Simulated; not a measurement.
# SiC: B on a Si site, part 2 of 4

Aim: make a B on a Si site in a supercell of 64 atoms of SiC, relax it, in the charges 0, -1, and find its formation energy, moment and surroundings.

DFT PBE, scalar-relativistic, plane waves, PAW. The steps go on from the part before.

## Step 4: Variant: mp_grid.grid [6, 6, 2], n_extra_bands 1

The input, input.yaml:

```yaml
crystal:
  lattice:
    - [3.0941201809, -2.9e-09, 0.0]
    - [-1.5470600879, 2.6795866805, 0.0]
    - [0.0, 0.0, 10.1293391983]
  atoms:
    - { symbol: Si, position: [0.6666666667, 0.3333333333, 0.9378441878] }
    - { symbol: Si, position: [0.3333333333, 0.6666666667, 0.4378441878] }
    - { symbol: Si, position: [0.0, 0.0, 0.6878995565] }
    - { symbol: Si, position: [0.0, 0.0, 0.1878995565] }
    - { symbol: C, position: [0.6666666667, 0.3333333333, 0.7498074459] }
    - { symbol: C, position: [0.3333333333, 0.6666666667, 0.2498074459] }
    - { symbol: C, position: [0.0, 0.0, 0.5004478098] }
    - { symbol: C, position: [0.0, 0.0, 0.0004478098] }
basis:
  ecutwfc: 420
kpoints:
  mp_grid: { grid: [6, 6, 2] }
hamiltonian:
  xc: pbe
scf:
  occupations: { method: gaussian, width: 0.02 }
  n_extra_bands: 1
output:
  forces: true
  eigenvalues: true
  stress: true
```

On the command line:

```console
> dft run input.yaml --threads 8 --pin off --max-ram 20480MiB --backend cpu --events-out ev --progress --plain --runs-dir out
```

The log of the run, shortened:

```text
Warning: RAYON_NUM_THREADS=8 ignored (pool sized by the plan → 8); use --threads N
scf.n_extra_bands = 1 over 16 filled bands (N_el = 32.0): the run solves 17 bands
[...]
Pseudopotentials: kind: paw
Pseudopotential: Si, paw, valence charge 4, recommended cutoff 420 eV (normal), Si.paw
Pseudopotential: C, paw, valence charge 4, recommended cutoff 420 eV (normal), C.paw
Functional definition: PBE
[...]
Crystal: 8 atoms, lattice volume = 83.982 Å³
[...]
  atom   8  C      0.00000000    -0.00000000    -0.00340055
[...]
--- Stress (GPa, compression-positive) ---
        0.051824       0.000000       0.000000
        0.000000       0.051824      -0.000000
        0.000000      -0.000000      -0.071579
  P = ⅓ Tr σ = 0.0107 GPa (0.107 kbar)
--- Band table (eV; the first three rows and the last of 14) ---
  k-point 0: bands = ["-6.0001", "-4.8368", "-4.8007", "-2.4871", "0.8372", "5.0132", "5.0529", "8.1862", "8.1862", "8.6453", "8.6453", "8.7855", "8.7855", "9.3168", "9.3674", "9.3674", "14.3206"]
[...]
```

It took 0.82 s on 8 threads of Intel Xeon Platinum 8259CL at 2.50GHz (Skylake/Cascade Lake), shared host; peak memory 0.41 GiB.

| run | ending | energy change | pressure (GPa) | gap (eV) | force (eV/Å) | cycles | time |
| --- | --- | --- | --- | --- | --- | --- | --- |
| step 3 | converged | 0 | 0.0 | 2.22 | 0.00 | - | 19 s |
| variant | converged | +2.8 meV/atom | 0.0 | 2.22 | 0.01 | 6 | 0.82 s |

Changing the k-point mesh and band count moves the energy by +2.8 meV/atom. Sampling errors of the energy have no fixed sign. Of the settings changed, the mesh is the one that moves energies this far.

## Step 5: The gap over the whole zone of the host

The input, input.yaml:

```yaml
crystal:
  lattice:
    - [3.0941201809, -2.9e-09, 0.0]
    - [-1.5470600879, 2.6795866805, 0.0]
    - [0.0, 0.0, 10.1293391983]
  atoms:
    - { symbol: Si, position: [0.6666666667, 0.3333333333, 0.9378441878] }
    - { symbol: Si, position: [0.3333333333, 0.6666666667, 0.4378441878] }
    - { symbol: Si, position: [0.0, 0.0, 0.6878995565] }
    - { symbol: Si, position: [0.0, 0.0, 0.1878995565] }
    - { symbol: C, position: [0.6666666667, 0.3333333333, 0.7498074459] }
    - { symbol: C, position: [0.3333333333, 0.6666666667, 0.2498074459] }
    - { symbol: C, position: [0.0, 0.0, 0.5004478098] }
    - { symbol: C, position: [0.0, 0.0, 0.0004478098] }
basis:
  ecutwfc: 420
  xc_grid: 2
kpoints:
  mp_grid: { grid: [12, 12, 4] }
  band_path: { path: [VBM, CBM], npoints: 2 }
hamiltonian:
  xc: pbe
scf:
  occupations: { method: gaussian, width: 0.01 }
output:
  forces: true
  stress: true
  eigenvalues: true
```

On the command line:

```console
> dft run input.yaml --threads 8 --pin off --max-ram 20480MiB --backend cpu --events-out ev --progress --plain --runs-dir out
```

The log of the run, shortened:

```text
[...]
SCF converged after 6 iterations
Free energy (F): -3548.646400 eV
[...]
E sigma→0 (E₀):  -3548.646400 eV
Fermi energy:    10.475358 eV
[...]
--- Forces (eV/Å), atoms counted from 1 ---
  atom   1  Si    -0.00000000     0.00000000     0.00010179
  atom   2  Si     0.00000000     0.00000000     0.00010179
  atom   3  Si     0.00000000     0.00000000     0.00007506
[...]
  atom   6  C     -0.00000000    -0.00000000    -0.00007981
  atom   7  C     -0.00000000     0.00000000    -0.00009844
  atom   8  C      0.00000000    -0.00000000    -0.00009844
[...]
--- Stress (GPa, compression-positive) ---
        0.000749       0.000000       0.000000
        0.000000       0.000749      -0.000000
        0.000000      -0.000000       0.001577
  P = ⅓ Tr σ = 0.0010 GPa (0.010 kbar)
--- Band table (eV; the first three rows and the last of 57) ---
[... band rows left out ...]
[...]
```

It took 5.2 s on 8 threads of Intel Xeon Platinum 8259CL at 2.50GHz (Skylake/Cascade Lake), shared host; peak memory 0.52 GiB.

bands.tsv puts the valence top at k = (0.000, 0.000, 0.000) and the conduction bottom at (0.000, 0.500, 0.000) (fractions of the reciprocal vectors), 2.224 eV apart.

## Step 6: Dielectric tensors of the host

input.yaml, as its differences from that of step 5:

```diff
@@ -16,6 +16,4 @@
   ecutwfc: 420
-  xc_grid: 2
 kpoints:
   mp_grid: { grid: [12, 12, 4] }
-  band_path: { path: [VBM, CBM], npoints: 2 }
 hamiltonian:
@@ -23,6 +21,7 @@
 scf:
-  occupations: { method: gaussian, width: 0.01 }
-output:
-  forces: true
-  stress: true
-  eigenvalues: true
+  occupations: { method: fixed }
+output: {}
+phonons:
+  method: dfpt
+  dielectric: true
+  rigid_motions: translations
```

On the command line:

```console
> dft run input.yaml --threads 8 --pin off --max-ram 20480MiB --backend cpu --events-out ev --progress --plain --runs-dir out
```

The log of the run, shortened:

```text
Warning: RAYON_NUM_THREADS=8 ignored (pool sized by the plan → 8); use --threads N
[...]
Pseudopotentials: kind: paw
Pseudopotential: Si, paw, valence charge 4, recommended cutoff 420 eV (normal), Si.paw
Pseudopotential: C, paw, valence charge 4, recommended cutoff 420 eV (normal), C.paw
Functional definition: PBE
[...]
Crystal: 8 atoms, lattice volume = 83.982 Å³
[...]
        190.49      2             0.0000
        197.93      2             0.0000
        257.53      2             0.0032
        390.16      1             0.0000
        397.83      1             0.0000
        592.68      1             0.0311
        747.53      2             0.1204
        756.51      2             0.0000
        764.66      2             0.0000
        776.83      2           157.6197
        813.66      1             0.0534
        886.85      1             0.0000
        895.34      1             0.0000
        935.21      1            84.5659
```

It took 76 s on 8 threads of Intel Xeon Platinum 8259CL at 2.50GHz (Skylake/Cascade Lake), shared host; peak memory 1.7 GiB.

The static tensor (mean 10.57) goes into the defect inputs, where it screens the image charges.

## Step 7: Host supercell without the defect

The input, input.yaml:

```yaml
crystal:
  lattice:
    - [-6.1882403567, 5.3591733638, 0.0]
    - [6.1882403668, 5.3591733522, 0.0]
    - [0.0, 0.0, -10.1293391983]
  atoms:
    - { symbol: Si, position: [0.9583333333, 0.2083333333, 0.0621558122] }
    - { symbol: Si, position: [0.3333333333, 0.3333333333, 0.0621558122] }
    - { symbol: Si, position: [0.7083333333, 0.4583333333, 0.0621558122] }
    - { symbol: Si, position: [0.0833333333, 0.5833333333, 0.0621558122] }
    - { symbol: Si, position: [0.4583333333, 0.7083333333, 0.0621558122] }
    - { symbol: Si, position: [0.8333333333, 0.8333333333, 0.0621558122] }
    - { symbol: Si, position: [0.2083333333, 0.9583333333, 0.0621558122] }
    - { symbol: Si, position: [0.5833333333, 0.0833333333, 0.0621558122] }
    - { symbol: Si, position: [0.1666666667, 0.1666666667, 0.5621558122] }
    - { symbol: Si, position: [0.5416666667, 0.2916666667, 0.5621558122] }
    - { symbol: Si, position: [0.9166666667, 0.4166666667, 0.5621558122] }
    - { symbol: Si, position: [0.2916666667, 0.5416666667, 0.5621558122] }
    - { symbol: Si, position: [0.6666666667, 0.6666666667, 0.5621558122] }
    - { symbol: Si, position: [0.0416666667, 0.7916666667, 0.5621558122] }
    - { symbol: Si, position: [0.4166666667, 0.9166666667, 0.5621558122] }
    - { symbol: Si, position: [0.7916666667, 0.0416666667, 0.5621558122] }
    - { symbol: Si, position: [1.0, 0.0, 0.3121004435] }
    - { symbol: Si, position: [0.375, 0.125, 0.3121004435] }
    - { symbol: Si, position: [0.75, 0.25, 0.3121004435] }
    - { symbol: Si, position: [0.125, 0.375, 0.3121004435] }
    - { symbol: Si, position: [0.5, 0.5, 0.3121004435] }
    - { symbol: Si, position: [0.875, 0.625, 0.3121004435] }
    - { symbol: Si, position: [0.25, 0.75, 0.3121004435] }
    - { symbol: Si, position: [0.625, 0.875, 0.3121004435] }
    - { symbol: Si, position: [0.125, 0.375, 0.8121004435] }
    - { symbol: Si, position: [0.5, 0.5, 0.8121004435] }
    - { symbol: Si, position: [0.875, 0.625, 0.8121004435] }
    - { symbol: Si, position: [0.25, 0.75, 0.8121004435] }
    - { symbol: Si, position: [0.625, 0.875, 0.8121004435] }
    - { symbol: Si, position: [0.0, 0.0, 0.8121004435] }
    - { symbol: Si, position: [0.375, 0.125, 0.8121004435] }
    - { symbol: Si, position: [0.75, 0.25, 0.8121004435] }
    - { symbol: C, position: [0.9583333333, 0.2083333333, 0.2501925541] }
    - { symbol: C, position: [0.3333333333, 0.3333333333, 0.2501925541] }
    - { symbol: C, position: [0.7083333333, 0.4583333333, 0.2501925541] }
    - { symbol: C, position: [0.0833333333, 0.5833333333, 0.2501925541] }
    - { symbol: C, position: [0.4583333333, 0.7083333333, 0.2501925541] }
    - { symbol: C, position: [0.8333333333, 0.8333333333, 0.2501925541] }
    - { symbol: C, position: [0.2083333333, 0.9583333333, 0.2501925541] }
    - { symbol: C, position: [0.5833333333, 0.0833333333, 0.2501925541] }
    - { symbol: C, position: [0.1666666667, 0.1666666667, 0.7501925541] }
    - { symbol: C, position: [0.5416666667, 0.2916666667, 0.7501925541] }
    - { symbol: C, position: [0.9166666667, 0.4166666667, 0.7501925541] }
    - { symbol: C, position: [0.2916666667, 0.5416666667, 0.7501925541] }
    - { symbol: C, position: [0.6666666667, 0.6666666667, 0.7501925541] }
    - { symbol: C, position: [0.0416666667, 0.7916666667, 0.7501925541] }
    - { symbol: C, position: [0.4166666667, 0.9166666667, 0.7501925541] }
    - { symbol: C, position: [0.7916666667, 0.0416666667, 0.7501925541] }
    - { symbol: C, position: [0.125, 0.375, 0.4995521902] }
    - { symbol: C, position: [0.5, 0.5, 0.4995521902] }
    - { symbol: C, position: [0.875, 0.625, 0.4995521902] }
    - { symbol: C, position: [0.25, 0.75, 0.4995521902] }
    - { symbol: C, position: [0.625, 0.875, 0.4995521902] }
    - { symbol: C, position: [0.0, 0.0, 0.4995521902] }
    - { symbol: C, position: [0.375, 0.125, 0.4995521902] }
    - { symbol: C, position: [0.75, 0.25, 0.4995521902] }
    - { symbol: C, position: [0.0, 0.0, 0.9995521902] }
    - { symbol: C, position: [0.375, 0.125, 0.9995521902] }
    - { symbol: C, position: [0.75, 0.25, 0.9995521902] }
    - { symbol: C, position: [0.125, 0.375, 0.9995521902] }
    - { symbol: C, position: [0.5, 0.5, 0.9995521902] }
    - { symbol: C, position: [0.875, 0.625, 0.9995521902] }
    - { symbol: C, position: [0.25, 0.75, 0.9995521902] }
    - { symbol: C, position: [0.625, 0.875, 0.9995521902] }
basis:
  ecutwfc: 420
  xc_grid: 2
kpoints:
  mp_grid: { grid: [2, 2, 2], shift: [0.5, 0.5, 0.5] }
hamiltonian:
  xc: pbe
scf:
  occupations: { method: gaussian, width: 0.01 }
output:
  forces: true
  stress: true
  eigenvalues: true
  write_density: true
  write_potential: true
  elf: true
  volumetric_format: npy
```

On the command line:

```console
> dft run input.yaml --threads 8 --pin off --max-ram 20480MiB --backend cpu --events-out ev --progress --plain --runs-dir out
```

The log of the run:

```text
Warning: RAYON_NUM_THREADS=8 ignored (pool sized by the plan → 8); use --threads N
Engine: dft, x86_64-unknown-linux-gnu
Pseudopotentials: kind: paw
Pseudopotential: Si, paw, valence charge 4, recommended cutoff 420 eV (normal), Si.paw
Pseudopotential: C, paw, valence charge 4, recommended cutoff 420 eV (normal), C.paw
Functional definition: PBE
  parameter kappa = 0.804
  parameter beta = 0.06672455060314922
  exchange = pbe_x(kappa = kappa, mu = beta*pi^2/3)
  correlation = pbe_c(beta = beta)
Crystal: 64 atoms, lattice volume = 671.856 Å³
Basis set: ecut = 420 eV, 13185 PW (Γ), exchange–correlation on 120×120×144 points (8 copies of the dense FFT grid, shifted against one another)
Bands: 192, of which v1, the nominal top of the filled ones, is band 128 counted from 1 (127 counted from 0)
Symmetry: 32 space group operations
Space group: P63mc (ITA 186), of the structure as read, at distance tolerance 8.8e-5 Å
k-points: 2 of 8 (time reversal used)
Non-local potential: Si, projectors of the file, l = 0: 2, l = 1: 2, l = 2: 2
Non-local potential: C, projectors of the file, l = 0: 2, l = 1: 2, l = 2: 1
PAW form: soft (Blöchl's): semilocal exchange-correlation on the pseudo side does not see the compensation charge
PAW one-centre angular grid: Si, 110 points (default); XC on 64 Gauss nodes
PAW one-centre angular grid: C, 110 points (default); XC on 64 Gauss nodes
Initial density: superposition of atomic densities (neutral atoms: chi_scale 0, normalization atom), corrected by the library's trained network
Initial wavefunctions: pseudopotential atomic-orbital guess
Functional: x = pbe(κ = 0.804, μ = 0.2195149727645171), c = pbe(β = 0.06672455060314922)
SCF iter   1: F=—  HF=-28389.191205 eV  |F-HF|=—  |Δ(HF+E_count)|=         —  Δρ=2.67e-3  dr2=5.18e-2  ethr=1.77e-3  ⟨swp⟩=6.0  Hψ=1753  notcnv=0  defer=34
preconditioner: auto → Resta (q_TF=auto, 2.323 Å⁻¹)  ε∞=4.8  [insulator: Δε(μ)=2.928 eV  Ē_g=11.801 eV  σ=0.010 eV  W_gap=1.00  n_scr=128 (ndim 8)  ℏωp=22.9 eV  f_vac=0.000  D(μ)=0.00/eV (n_scr^D=0)  ε∞_Penn≈4.8]
SCF iter   2: F=—  HF=-28389.185541 eV  |F-HF|=—  |Δ(HF+E_count)|=   5.66e-3  Δρ=9.92e-4  dr2=5.54e-3  ethr=2.02e-5  ⟨swp⟩=2.5  Hψ=592  notcnv=0  defer=116
SCF iter   3: F=—  HF=-28389.186889 eV  |F-HF|=—  |Δ(HF+E_count)|=   1.35e-3  Δρ=3.41e-4  dr2=5.55e-4  ethr=2.16e-6  ⟨swp⟩=2.0  Hψ=439  notcnv=0  defer=116
SCF iter   4: F=—  HF=-28389.187313 eV  |F-HF|=—  |Δ(HF+E_count)|=   4.24e-4  Δρ=5.49e-5  dr2=1.53e-5  ethr=2.17e-7  ⟨swp⟩=2.0  Hψ=521  notcnv=0  defer=116
SCF iter   5: F=—  HF=-28389.187204 eV  |F-HF|=—  |Δ(HF+E_count)|=   1.09e-4  Δρ=1.97e-5  dr2=1.68e-6  ethr=5.97e-9  ⟨swp⟩=2.0  Hψ=524  notcnv=0  defer=116
SCF iter   6: F=—  HF=-28389.187205 eV  |F-HF|=—  |Δ(HF+E_count)|=   1.44e-6  Δρ=5.60e-6  dr2=1.74e-7  ethr=6.56e-10  ⟨swp⟩=2.0  Hψ=492  notcnv=0  defer=116
SCF iter   7: F=-28389.187205 eV  HF=-28389.187205 eV  |F-HF|=8.04e-10  |Δ(HF+E_count)|=   1.62e-7  Δρ=1.28e-6  dr2=9.95e-9  ethr=3.91e-11  ⟨swp⟩=16.0  Hψ=3013  notcnv=0
SCF 1 converged in 7 iterations: F = -28389.187205 eV  dr2 = 9.95e-9
SCF converged after 7 iterations
Free energy (F): -28389.187205 eV
Harris-Foulkes:  -28389.187205 eV  (|F-HF|=8.04e-10)
Internal energy: -28389.187205 eV  (E = F + TS)
E sigma→0 (E₀):  -28389.187205 eV
Fermi energy:    10.636814 eV
--- Per-component energies (eV) ---
  E_band       = 880.992150
  E_kinetic    = 4318.123920
  E_local      = -3382.264418  (includes V_loc(G=0)·N_el)
  E_nonlocal   = 1652.966727
  E_hartree    = 1037.067806
  E_xc         = -3368.203671
  E_vxc        = -3489.589178  (∫ρ·V_xc dr)
  E_paw        = -19584.513182  (= ΣΔE_a)
  E_vpaw       = -292.381650  (= ΣTr[D̂ρ^β])
  E_aug_tail   = 0.000385  (compensation charges beyond the density's cutoff)
  E_ewald      = -9062.364773
  E_smearing   = -0.000000  (= −TS)
  E_closure    = -0.000000  (closes the sum)
  Σ components = -28389.187205   (vs F -28389.187205, Δ=0.00e0)
--- Forces (eV/Å), atoms counted from 1 ---
  atom   1  Si     0.00000000     0.00068585    -0.00255954
  atom   2  Si     0.00000000     0.00068585    -0.00255954
  atom   3  Si     0.00000000     0.00068585    -0.00255954
  atom   4  Si     0.00000000     0.00068585    -0.00255954
  atom   5  Si     0.00000000     0.00068585    -0.00255954
  atom   6  Si     0.00000000     0.00068585    -0.00255954
  atom   7  Si     0.00000000     0.00068585    -0.00255954
  atom   8  Si     0.00000000     0.00068585    -0.00255954
  atom   9  Si    -0.00000000    -0.00068585    -0.00255954
  atom  10  Si    -0.00000000    -0.00068585    -0.00255954
  atom  11  Si    -0.00000000    -0.00068585    -0.00255954
  atom  12  Si    -0.00000000    -0.00068585    -0.00255954
  atom  13  Si    -0.00000000    -0.00068585    -0.00255954
  atom  14  Si    -0.00000000    -0.00068585    -0.00255954
  atom  15  Si    -0.00000000    -0.00068585    -0.00255954
  atom  16  Si    -0.00000000    -0.00068585    -0.00255954
  atom  17  Si    -0.00000000    -0.00049689     0.00175609
  atom  18  Si    -0.00000000    -0.00049689     0.00175609
  atom  19  Si    -0.00000000    -0.00049689     0.00175609
  atom  20  Si    -0.00000000    -0.00049689     0.00175609
  atom  21  Si    -0.00000000    -0.00049689     0.00175609
  atom  22  Si    -0.00000000    -0.00049689     0.00175609
  atom  23  Si    -0.00000000    -0.00049689     0.00175609
  atom  24  Si    -0.00000000    -0.00049689     0.00175609
  atom  25  Si     0.00000000     0.00049689     0.00175609
  atom  26  Si     0.00000000     0.00049689     0.00175609
  atom  27  Si     0.00000000     0.00049689     0.00175609
  atom  28  Si     0.00000000     0.00049689     0.00175609
  atom  29  Si     0.00000000     0.00049689     0.00175609
  atom  30  Si     0.00000000     0.00049689     0.00175609
  atom  31  Si     0.00000000     0.00049689     0.00175609
  atom  32  Si     0.00000000     0.00049689     0.00175609
  atom  33  C      0.00000000     0.00058478     0.00075114
  atom  34  C      0.00000000     0.00058478     0.00075114
  atom  35  C      0.00000000     0.00058478     0.00075114
  atom  36  C      0.00000000     0.00058478     0.00075114
  atom  37  C      0.00000000     0.00058478     0.00075114
  atom  38  C      0.00000000     0.00058478     0.00075114
  atom  39  C      0.00000000     0.00058478     0.00075114
  atom  40  C      0.00000000     0.00058478     0.00075114
  atom  41  C     -0.00000000    -0.00058478     0.00075114
  atom  42  C     -0.00000000    -0.00058478     0.00075114
  atom  43  C     -0.00000000    -0.00058478     0.00075114
  atom  44  C     -0.00000000    -0.00058478     0.00075114
  atom  45  C     -0.00000000    -0.00058478     0.00075114
  atom  46  C     -0.00000000    -0.00058478     0.00075114
  atom  47  C     -0.00000000    -0.00058478     0.00075114
  atom  48  C     -0.00000000    -0.00058478     0.00075114
  atom  49  C     -0.00000000    -0.00029384     0.00004667
  atom  50  C     -0.00000000    -0.00029384     0.00004667
  atom  51  C     -0.00000000    -0.00029384     0.00004667
  atom  52  C     -0.00000000    -0.00029384     0.00004667
  atom  53  C     -0.00000000    -0.00029384     0.00004667
  atom  54  C     -0.00000000    -0.00029384     0.00004667
  atom  55  C     -0.00000000    -0.00029384     0.00004667
  atom  56  C     -0.00000000    -0.00029384     0.00004667
  atom  57  C      0.00000000     0.00029384     0.00004667
  atom  58  C      0.00000000     0.00029384     0.00004667
  atom  59  C      0.00000000     0.00029384     0.00004667
  atom  60  C      0.00000000     0.00029384     0.00004667
  atom  61  C      0.00000000     0.00029384     0.00004667
  atom  62  C      0.00000000     0.00029384     0.00004667
  atom  63  C      0.00000000     0.00029384     0.00004667
  atom  64  C      0.00000000     0.00029384     0.00004667
  max |Σ_I F_I| component: 9.03e-5 eV/Å
--- Stress (GPa, compression-positive) ---
       -0.002575       0.000000      -0.000000
        0.000000       0.039583       0.000000
        0.000000       0.000000      -0.021446
  P = ⅓ Tr σ = 0.0052 GPa (0.052 kbar)
--- Band table (eV) ---
[... 2 lines left out ...]
```

Run time: 7.2 s. Hardware: 8 threads of Intel Xeon Platinum 8259CL at 2.50GHz (Skylake/Cascade Lake), shared host; peak memory 1.6 GiB.

Density in a lattice plane of the grid's cell (edges 8.19 and 10.13 Å, at 0.000 of the third edge), which holds Si and C.

Ten even steps from ' ' (0.06 e/Å³) to '@' (1.77 e/Å³):
```
%%**::..    ....        ....        ::++
==--..                              ..--
......        ......        ............
    ..      ..--==--::......--++**==--..
......      ..--++++::..  ..==@@@@**--..
              ..--::..      ::++**--..  
                ....        ..::--::    
....          ......        ............
##++::      ..::--::......::::..  ::==**
@@%%--      ..::--::..  ..::::::..::==@@
%%++..        ....        ....    ..::**
==--..                              ..--
..............        ......        ....
  ..--==****--......::--==--..      ..  
....--**@@@@==..  ..::++++--..      ....
    ..--**++::      ..::--..            
      ::--::..        ....              
..............        ......          ..
##**==::  ..::::......::--::..      ::++
@@@@==::..::::::..  ..::--::..      --%%
```
Columns run along the first of these edges and rows up along the second, over one cell in 20 and 20 even steps from the bottom left corner. Atoms in the plane (fractional): Si at (1.00, 0.31), Si at (0.00, 0.81), C at (0.00, 0.50), C at (0.00, 1.00).

ELF in the same plane.

Ten even steps from ' ' (0.00) to '@' (0.93):
```
##%%##==::==++==--....--**++--    ..**%%
@@@@++..  ..::::....  ..::::..    ..==@@
--::--..  ..::++**++--::::--++++++++++::
==..==--....++@@@@%%##++--##@@%%##@@@@--
..--==::....==%%@@%%##==::**%%**==%%@@++
..::....    ::**####++::..--##%%%%%%**--
            ..--****==..  ..++%%@@##::  
++++==::  ..::====--::::::--==--::--++++
**%%##==..::**@@@@**--==++##%%==..##@@%%
  ++##--  ::++%%@@##----++##%%**--%%@@**
%%%%**..    --++**--....--==++==::==##%%
@@@@==..    ..::::..  ....::::..  ..++@@
--::++++++++++--::::--++++==::..  ..--::
----@@@@##%%@@##--++##%%@@@@++....--==..
..++@@%%==**%%**::==##%%@@%%==....::==--
..--**%%%%%%##--..::++####**::    ....::
    --##@@%%++..  ..==****--..          
++++++--::::==--::::::--====::..  ::==++
++%%@@##..==%%##++==--**@@@@**::..==####
  ++@@%%--**%%##++==--##@@%%++::  --##==
```
Columns run along the first of these edges and rows up along the second, over one cell in 20 and 20 even steps from the bottom left corner. Atoms in the plane (fractional): Si at (1.00, 0.31), Si at (0.00, 0.81), C at (0.00, 0.50), C at (0.00, 1.00).

Both are smooth fields of the valence electrons: close to the nuclei they are not physical.

Maxima of ELF outside the ion cores: 0.93 on the C–Si line, 0.9 Å from C.

The supercell's rows, in vectors of the relaxed cell: -1 2 0; 3 2 0; 0 0 -1.

## Step 8: The defect cell

The atom at (0.958, 0.208, 0.062) of the supercell is replaced. A small random displacement (spread 0.06 Å) lets the symmetry of the site break. Its neighbours are 3 C at 1.90 Å, 1 C at 1.91 Å.

[end of part 2 of 4]
